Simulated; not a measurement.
# LiH: further runs on the relaxed cell, part 2 of 4

Aim: for LiH, compute bands, density of states and charges, repeat the electronic structure at other levels of theory and relax it again with other functionals.

DFT PBE, scalar-relativistic, plane waves, PAW. Steps at another level of theory say so in their titles or inputs.

### Step 5. Eigenvalues a small step from each edge (r2SCAN)

input.yaml

```yaml
crystal:
  lattice:
    - [0.0, 2.0033987013, 2.0033987013]
    - [2.0033987013, 0.0, 2.0033987013]
    - [2.0033987013, 2.0033987013, 0.0]
  atoms:
    - { symbol: Li, position: [0.0, 0.0, 0.0] }
    - { symbol: H, position: [0.5, 0.5, 0.5] }
basis:
  ecutwfc: 500
kpoints:
  mp_grid: { grid: [10, 10, 10] }
hamiltonian:
  xc: r2scan
scf:
  occupations: { method: gaussian, width: 0.02 }
output:
  forces: false
  stress: false
  eigenvalues: true
  eigenstates:
    kpoints:
      - [0.0, 0.5, 0.5]
      - [0.0, 0.506377016, 0.506377016]
      - [0.0, 0.493622984, 0.493622984]
      - [0.006377016, 0.5, 0.506377016]
      - [-0.006377016, 0.5, 0.493622984]
      - [0.006377016, 0.506377016, 0.5]
      - [-0.006377016, 0.493622984, 0.5]
      - [0.004509231, 0.504509231, 0.509018463]
      - [-0.004509231, 0.495490769, 0.490981537]
      - [0.004509231, 0.509018463, 0.504509231]
      - [-0.004509231, 0.490981537, 0.495490769]
      - [0.009018463, 0.504509231, 0.504509231]
      - [-0.009018463, 0.495490769, 0.495490769]
      - [0.007363544, 0.507363544, 0.507363544]
      - [-0.007363544, 0.492636456, 0.492636456]
      - [0.0, 0.5, 0.5]
      - [0.0, 0.506377016, 0.506377016]
      - [0.0, 0.493622984, 0.493622984]
      - [0.006377016, 0.5, 0.506377016]
      - [-0.006377016, 0.5, 0.493622984]
      - [0.006377016, 0.506377016, 0.5]
      - [-0.006377016, 0.493622984, 0.5]
      - [0.004509231, 0.504509231, 0.509018463]
      - [-0.004509231, 0.495490769, 0.490981537]
      - [0.004509231, 0.509018463, 0.504509231]
      - [-0.004509231, 0.490981537, 0.495490769]
      - [0.009018463, 0.504509231, 0.504509231]
      - [-0.009018463, 0.495490769, 0.495490769]
      - [0.007363544, 0.507363544, 0.507363544]
      - [-0.007363544, 0.492636456, 0.492636456]
    e_range: [-5.130374, 5.130374]
checkpoint:
  read: start.run
  write: ck
  compress: false
  write_wavefunctions: false
  write_every: 100000
```

Started as:

```console
$ dft run input.yaml --threads 1 --pin off --max-ram 2560MiB --backend cpu --events-out ev --progress --plain --runs-dir out
```

What it wrote:

```text
Warning: RAYON_NUM_THREADS=1 ignored (pool sized by the plan → 1); use --threads N
Engine: dft, aarch64-unknown-linux-gnu
Pseudopotentials: kind: paw
Pseudopotential: Li, paw, valence charge 3, recommended cutoff 500 eV (meta_gga), Li.paw
Pseudopotential: H, paw, valence charge 1, recommended cutoff 500 eV (meta_gga), H.paw
Functional definition: r2SCAN
  parameter k0 = 0.174
  parameter k1 = 0.065
  parameter a1 = 4.9479
  exchange = r2scan_x(k0 = k0, k1 = k1, a1 = a1)
  correlation = r2scan_c
Crystal: 2 atoms, lattice volume = 16.082 Å³
Basis set: ecut = 500 eV, 411 PW (Γ), exchange–correlation on 96×96×96 points (64 copies of the dense FFT grid, shifted against one another)
Bands: 6, of which v1, the nominal top of the filled ones, is band 2 counted from 1 (1 counted from 0)
Symmetry: 48 space group operations
Space group: Fm-3m (ITA 225), of the structure as read, at distance tolerance 2.5e-5 Å
k-points: 47 of 1000
Non-local potential: Li, projectors of the file, l = 0: 3, l = 1: 2, l = 2: 1
Non-local potential: H, projectors of the file, l = 0: 2, l = 1: 1
PAW form: soft (Blöchl's): semilocal exchange-correlation on the pseudo side does not see the compensation charge
PAW one-centre angular grid: Li, 302 points (default); XC on 327 of its mesh's 2665 points in the sphere
PAW one-centre angular grid: H, 302 points (default); XC on 160 Gauss nodes
Initial density: read from a saved state, or passed on in memory by an earlier SCF of this step, an earlier step, the calling program or the single point that the run made first
Stability of the state it starts from, as read at its close in the unpolarized treatment: not read negative (Ritz values of 1 − χ₀K, real part plus size of imaginary part, from 0.54 to 1.1, by its mixing steps under the symmetry group of the SCF that read it)
Initial wavefunctions: pseudopotential atomic-orbital guess
Functional: x = r2scan, c = r2scan; τ floored in thin density (d = 2e-4 eV/Å³)
iter 1 solved again at ethr=3.24e-7 eV; its pass at ethr=3.10e-3 eV (dr2=1.30e-5 eV) is discarded
SCF iter   1: F=—  HF=-222.016171 eV  |F-HF|=—  |Δ(HF+E_count)|=         —  Δρ=1.31e-5  dr2=2.82e-8  dr2_τ=2.15e-10  ethr=3.24e-7  ⟨swp⟩=1.9  Hψ=3023  notcnv=0
preconditioner: auto → none  [insulator: Δε(μ)=3.630 eV  Ē_g=15.164 eV  σ=0.020 eV  W_gap=1.00  n_scr=0 (ndim 8)  ℏωp=13.1 eV  f_vac=0.000  D(μ)=0.00/eV (n_scr^D=0)  ε∞_Penn≈1.7]
SCF iter   2: F=-222.016171 eV  HF=-222.016171 eV  |F-HF|=1.13e-9  |Δ(HF+E_count)|=   1.05e-8  Δρ=5.52e-6  dr2=5.19e-9  dr2_τ=4.07e-11  ethr=7.06e-10  ⟨swp⟩=3.0  Hψ=1149  notcnv=0
SCF 1 converged in 2 iterations: F = -222.016171 eV  dr2 = 5.19e-9
NSCF: frozen V_eff on 30 k-points
SCF converged after 2 iterations
Free energy (F): -222.016171 eV
Harris-Foulkes:  -222.016171 eV  (|F-HF|=1.13e-9)
Internal energy: -222.016171 eV  (E = F + TS)
E sigma→0 (E₀):  -222.016171 eV
Fermi energy:    2.264142 eV
--- Per-component energies (eV) ---
  E_band       = -93.925102
  E_kinetic    = 36.287979
  E_local      = -124.858593  (includes V_loc(G=0)·N_el)
  E_nonlocal   = -31.768227
  E_hartree    = 34.941910
  E_xc         = -20.114136
  E_vxc        = -28.208081  (∫ρ·V_xc dr)
  E_paw        = -22.370227  (= ΣΔE_a)
  E_vpaw       = -16.653956  (= ΣTr[D̂ρ^β])
  E_aug_tail   = -0.000533  (compensation charges beyond the density's cutoff)
  E_vtau       = 1.392480  (kinetic-family band-sum trace: ∫τ·v_τ [+ j·A + Jᵃ·Aᵃ] dr)
  E_ewald      = -94.134344
  E_smearing   = -0.000000  (= −TS)
  E_closure    = -0.000000  (closes the sum)
  Σ components = -222.016171   (vs F -222.016171, Δ=0.00e0)
--- Band table (eV; the first three rows and the last of 47) ---
  k-point 0: bands = ["-45.1295", "-5.0823", "17.9817", "19.6476", "19.6476", "19.6476"]
  k-point 1: bands = ["-45.1252", "-4.8961", "16.2266", "18.7510", "19.2370", "19.2370"]
  k-point 2: bands = ["-45.1139", "-4.3524", "12.7259", "17.4551", "18.5944", "18.5944"]
  k-point 46: bands = ["-45.0705", "0.2508", "5.6036", "7.4888", "13.0624", "19.6011"]
```

Wall time 1.4 s (1 thread of Arm Neoverse V2, shared host); peak memory 0.24 GiB.

The search puts the valence top at k = (0.000, 0.500, 0.500) and the conduction bottom at (0.000, 0.500, 0.500), 3.63 eV apart.

Curvature masses (electron masses; step 0.02 1/Å; n/a where the band is flat or the point is no extremum):

```tsv
carrier	band	x	y	z	[110]	[101]	[011]	[111]
hole	2	0.17	4.17	4.17	0.32	0.32	4.17	0.47
electron	3	0.13	0.98	0.98	0.23	0.23	0.98	0.31
```

### Step 6. Level of theory: LDA

input.yaml

```yaml
crystal:
  lattice:
    - [0.0, 2.0033987013, 2.0033987013]
    - [2.0033987013, 0.0, 2.0033987013]
    - [2.0033987013, 2.0033987013, 0.0]
  atoms:
    - { symbol: Li, position: [0.0, 0.0, 0.0] }
    - { symbol: H, position: [0.5, 0.5, 0.5] }
basis:
  ecutwfc: 420
kpoints:
  mp_grid: { grid: [10, 10, 10] }
  band_path:
    path:
      - [[0.0, 0.0, 0.0], [0.5, 0.0, 0.5], [0.625, 0.25, 0.625]]
      - [[0.375, 0.375, 0.75], [0.0, 0.0, 0.0], [0.5, 0.5, 0.5], [0.5, 0.25, 0.75], [0.5, 0.0, 0.5]]
    npoints: 14
hamiltonian:
  xc: lda
scf:
  occupations: { method: gaussian, width: 0.02 }
  n_extra_bands: 6
output:
  forces: true
  stress: true
  eigenvalues: true
  populations: true
  dos: { projected: true, de: 0.02, nscf_kmesh: { grid: [15, 15, 15] } }
  bader: true
  write_density: true
  write_potential: true
  elf: true
  volumetric_format: npy
```

Started as:

```console
$ dft run input.yaml --threads 1 --pin off --max-ram 2560MiB --backend cpu --events-out ev --progress --plain --runs-dir out
```

What it wrote:

```text
Warning: RAYON_NUM_THREADS=1 ignored (pool sized by the plan → 1); use --threads N
scf.n_extra_bands = 6 over 2 filled bands (N_el = 4.0): the run solves 8 bands
[... 4 set-up lines as earlier in the session ...]
Functional definition: SPW92
  exchange = slater_x
  correlation = pw_c
Crystal: 2 atoms, lattice volume = 16.082 Å³
Basis set: ecut = 420 eV, 331 PW (Γ)
Bands: 8, of which v1, the nominal top of the filled ones, is band 2 counted from 1 (1 counted from 0)
[... 2 set-up lines as earlier in the session ...]
k-points: 47 of 1000
[... 7 set-up lines as earlier in the session ...]
Functional: x = slater, c = lda
SCF iter   1: F=—  HF=-218.214555 eV  |F-HF|=—  |Δ(HF+E_count)|=         —  Δρ=1.23e-2  dr2=1.56e-2  ethr=1.77e-3  ⟨swp⟩=4.4  Hψ=2547  notcnv=0  defer=6
preconditioner: auto → none  [insulator: Δε(μ)=2.479 eV  Ē_g=17.687 eV  σ=0.020 eV  W_gap=1.00  n_scr=0 (ndim 8)  ℏωp=13.1 eV  f_vac=0.000  D(μ)=0.00/eV (n_scr^D=0)  ε∞_Penn≈1.5]
SCF iter   2: F=—  HF=-218.205710 eV  |F-HF|=—  |Δ(HF+E_count)|=   8.84e-3  Δρ=4.27e-3  dr2=1.72e-3  ethr=3.89e-4  ⟨swp⟩=1.9  Hψ=822  notcnv=0  defer=36
SCF iter   3: F=—  HF=-218.204376 eV  |F-HF|=—  |Δ(HF+E_count)|=   1.33e-3  Δρ=1.62e-4  dr2=2.37e-6  ethr=4.30e-5  ⟨swp⟩=2.4  Hψ=567  notcnv=0  defer=75
SCF iter   4: F=—  HF=-218.204375 eV  |F-HF|=—  |Δ(HF+E_count)|=   5.68e-7  Δρ=2.01e-5  dr2=4.28e-8  ethr=5.92e-8  ⟨swp⟩=2.6  Hψ=391  notcnv=0  defer=75
iter 5 did not close the SCF: its close was put off for the readings that it lacked (scf_convergence_deferred on its scf_iter line)
SCF iter   5: F=-218.204375 eV  HF=-218.204375 eV  |F-HF|=2.21e-10  |Δ(HF+E_count)|=   2.41e-8  Δρ=3.23e-6  dr2=1.38e-9  ethr=1.07e-9  ⟨swp⟩=1.0  Hψ=301  notcnv=0  defer=75
SCF iter   6: F=-218.204375 eV  HF=-218.204375 eV  |F-HF|=2.27e-13  |Δ(HF+E_count)|=  4.21e-11  Δρ=8.31e-8  dr2=4.40e-13  ethr=3.45e-11  ⟨swp⟩=6.0  Hψ=1717  notcnv=0
SCF 1 converged in 6 iterations: F = -218.204375 eV  dr2 = 4.40e-13
NSCF: frozen V_eff on 86 k-points
NSCF: frozen V_eff on 120 k-points
SCF converged after 6 iterations
Free energy (F): -218.204375 eV
Harris-Foulkes:  -218.204375 eV  (|F-HF|=2.27e-13)
Internal energy: -218.204375 eV  (E = F + TS)
E sigma→0 (E₀):  -218.204375 eV
Fermi energy:    2.035054 eV
--- Per-component energies (eV) ---
  E_band       = -88.744392
  E_kinetic    = 35.428278
  E_local      = -123.589284  (includes V_loc(G=0)·N_el)
  E_nonlocal   = -31.650407
  E_hartree    = 34.420932
  E_xc         = -19.715559
  E_vxc        = -25.718218  (∫ρ·V_xc dr)
  E_paw        = -18.962892  (= ΣΔE_a)
  E_vpaw       = -12.055528  (= ΣTr[D̂ρ^β])
  E_aug_tail   = -0.001100  (compensation charges beyond the density's cutoff)
  E_ewald      = -94.134344
  E_smearing   = -0.000000  (= −TS)
  E_closure    = -0.000000  (closes the sum)
  Σ components = -218.204375   (vs F -218.204375, Δ=0.00e0)
--- Forces (eV/Å), atoms counted from 1 ---
  atom   1  Li    -0.00000000     0.00000000     0.00000000
  atom   2  H      0.00000000    -0.00000000     0.00000000
  max |Σ_I F_I| component: 1.11e-30 eV/Å
--- Stress (GPa, compression-positive) ---
       -2.659584      -0.000000       0.000000
        0.000000      -2.659584       0.000000
        0.000000      -0.000000      -2.659584
  P = ⅓ Tr σ = -2.6596 GPa (-26.596 kbar)
--- Band table (eV; the first three rows and the last of 47) ---
  k-point 0: bands = ["-42.7015", "-4.8344", "16.8745", "18.1395", "18.1395", "18.1395", "22.9756", "22.9756"]
  k-point 1: bands = ["-42.6965", "-4.6595", "15.1929", "17.3855", "17.7604", "17.7604", "22.4202", "23.7923"]
  k-point 2: bands = ["-42.6833", "-4.1472", "11.8406", "16.2196", "17.1388", "17.1388", "23.2484", "23.6102"]
  k-point 46: bands = ["-42.6325", "0.4946", "4.8069", "6.6199", "12.1201", "17.9492", "21.8494", "27.2992"]
--- Löwdin populations: 2 sites ---
  site symbol       q [e]
     0     Li      2.3916
     1      H      1.5468
  spilling = 0.015398 (of n_electrons = 4.000000)
--- Bader charges: 2 sites ---
  site symbol  charge [e]  shift [e]
     0     Li      0.8359     0.0010
     1      H     -0.8359     0.0010
  estimated error of the sums over rays = 4.8e-5 e
```

It took 6.1 s on 1 thread of Arm Neoverse V2, shared host; peak memory 0.25 GiB.

Per atom:

```tsv
atom	Löwdin electrons	Bader charge (e)	Bader volume (Å³)
Li1	2.39	+0.84	3.6
H2	1.55	-0.84	12.4
```

From bands.tsv, the levels nearest the gap at the path's corners, in eV from the valence-band top:

```
point  band 2  band 3  band 4
    Γ   -5.56   16.14   17.41
    X    0.00    2.61   10.40
    U   -0.56    3.76    7.28
    K   -0.56    3.76    7.28
    Γ   -5.56   16.14   17.41
    L   -2.76    4.63   13.53
    W   -0.26    4.90    4.90
    X    0.00    2.61   10.40
```

Highest filled and lowest empty level along the path:

```
distance (1/Å)  highest filled (eV)  lowest empty (eV)
          0.00                -5.56              16.14
          0.45                -5.08              13.82
          0.90                -3.56               8.96
          1.34                -0.98               3.92
          1.65                -0.01               2.64
          1.81                -0.07               2.82
          1.96                -0.24               3.20
          2.12                -0.56               3.76
          2.48                -1.90               5.70
          2.95                -3.96               9.70
          3.43                -5.26              13.99
          3.88                -5.54              15.92
          4.27                -5.01              11.85
          4.66                -3.89               7.36
          5.05                -2.83               4.76
          5.38                -2.58               4.66
          5.70                -1.83               4.77
          6.02                -0.72               4.87
          6.31                -0.25               4.58
          6.53                -0.19               3.56
          6.76                -0.08               2.91
          6.98                 0.00               2.62
```

States per cell in windows of 1 eV, from dos.tsv and pdos.tsv (zero at the valence-band top):

```
from  to  total  Li 2s  H 1s
  -5  -4   0.23   0.11  0.11
  -4  -3   0.37   0.12  0.24
  -3  -2   0.56   0.08  0.46
  -2  -1   0.47   0.03  0.41
  -1   0   0.31   0.01  0.29
   0   1   0.00   0.00  0.00
   1   2   0.00   0.00  0.00
   2   3   0.01   0.00  0.00
   3   4   0.14   0.01  0.01
   4   5   0.54   0.25  0.02
   5   6   0.49   0.25  0.03
   6   7   0.43   0.16  0.04
   7   8   0.51   0.17  0.04
```

Below -5 eV lie 2 or so more states.

The maps below are laid out on this run's own conventional cell (a, b, c = 4.007, 4.007, 4.007 Å).

Density in a lattice plane of the grid's cell (edges 4.01 and 4.01 Å, at 0.000 of the third edge), which holds Li and H.

Ten even steps from ' ' (0.07 e/Å³) to '@' (9.38 e/Å³):
```
##++::                ......                ::++
::::                                          ::
                                                
                                                
                                                
                                                
                                                
                      ::::::                    
....                ::++##++::                ..
....              ..==##@@##==..              ..
....                ::++##++::                ..
                      ::::::                    
                                                
                                                
                                                
                                                
                                                
::::                                          ::
##++::                ......                ::++
@@##==..              ......              ..==##
```
Columns run along the first of these edges and rows up along the second, over one cell in 24 and 20 even steps from the bottom left corner. Atoms in the plane (fractional): Li at (0.00, 0.00), Li at (0.50, 0.50), H at (0.00, 0.50), H at (0.50, 0.00).

ELF in the same plane.

Ten even steps from '0' (0.03) to '9' (1.00):
```
998300379999999997300389
774100379999999997300147
110000258999999985200001
000000135788888753100000
333321112333333321112333
888753100000000000135788
999985200001110000258999
999997300147774100379999
999997300389998300379999
999998300499999400389999
999997300389998300379999
999997300147774100379999
999985200001110000258999
888753100000000000135788
333321112333333321112333
000000135788888753100000
110000258999999985200001
774100379999999997300147
998300379999999997300389
999400389999999998300499
```
Columns run along the first of these edges and rows up along the second, over one cell in 24 and 20 even steps from the bottom left corner. Atoms in the plane (fractional): Li at (0.00, 0.00), Li at (0.50, 0.50), H at (0.00, 0.50), H at (0.50, 0.00).

Both are smooth fields of the valence electrons: close to the nuclei they are not physical.

The highest ELF values outside the cores: 1.00 at H.

### Step 7. Variant: starting moments, spin_polarized true

input.yaml

```yaml
crystal:
  lattice:
    - [0.0, 2.0033987013, 2.0033987013]
    - [2.0033987013, 0.0, 2.0033987013]
    - [2.0033987013, 2.0033987013, 0.0]
  atoms:
    - { symbol: Li, position: [0.0, 0.0, 0.0], spin: 1.0 }
    - { symbol: H, position: [0.5, 0.5, 0.5], spin: 1.0 }
basis:
  ecutwfc: 420
kpoints:
  mp_grid: { grid: [10, 10, 10] }
hamiltonian:
  xc: lda
scf:
  occupations: { method: gaussian, width: 0.02 }
output:
  forces: true
  eigenvalues: true
  stress: true
magnetization:
  spin_polarized: true
```

Started as:

```console
$ dft run input.yaml --threads 1 --pin off --max-ram 2560MiB --backend cpu --events-out ev --progress --plain --runs-dir out
```

What it wrote, shortened:

```text
Warning: RAYON_NUM_THREADS=1 ignored (pool sized by the plan → 1); use --threads N
[...]
[... 4 set-up lines as earlier in the session ...]
[...]
Crystal: 2 atoms, lattice volume = 16.082 Å³
Basis set: ecut = 420 eV, 331 PW (Γ)
Bands: 7, of which v1, the nominal top of the filled ones, is band 2 counted from 1 (1 counted from 0)
[... 1 set-up line as earlier in the session ...]
[...]
WARN: the starting moments were not kept: the SCF closed with an absolute magnetisation of 4.1e-7 μB, where they sum to 2 μB in size (2 sites). That is at most 0.1 of that sum. Measured as dr2_m measures the in/out step, that magnetisation stands 1.1e-13 eV from none, at or under the [...]
Free energy (F): -218.204375 eV
[...]
E sigma→0 (E₀):  -218.204375 eV
Fermi energy:    2.035051 eV
[...]
--- Forces (eV/Å), atoms counted from 1 ---
  atom   1  Li    -0.00000000     0.00000000     0.00000000
  atom   2  H      0.00000000    -0.00000000    -0.00000000
[...]
--- Stress (GPa, compression-positive) ---
       -2.659587       0.000000      -0.000000
        0.000000      -2.659587       0.000000
        0.000000       0.000000      -2.659587
  P = ⅓ Tr σ = -2.6596 GPa (-26.596 kbar)
--- Band table (eV; the first three rows and the last of 94) ---
  k-point 0 ↑: bands = ["-42.7015", "-4.8344", "16.8745", "18.1395", "18.1395", "18.1395", "22.9756"]
[...]
```

Run time: 1.3 s. Hardware: 1 thread of Arm Neoverse V2, shared host; peak memory 0.23 GiB.

```tsv
run	ending	energy change	pressure (GPa)	gap (eV)	force (eV/Å)	cycles	time
step 6	converged	0	-2.7	2.61	0.00	6	6.1 s
variant	converged	0.0 meV/atom	-2.7	2.61	0.00	13	1.3 s
```

With the changed spin polarisation the energy stays within 0.5 meV/atom: no moment survives, so both runs end on the same non-magnetic state.

### Step 8. Comparison of the levels of theory

```tsv
level	gap (eV)	pressure (GPa)	CPU time	against the first
PBE	2.98	0.0	5.7 s	× 1
r2SCAN	3.63	0.0	9 s	× 1.6
LDA	2.61	-2.7	5.9 s	× 1
```

All at the geometry relaxed with the first.

[end of part 2 of 4]
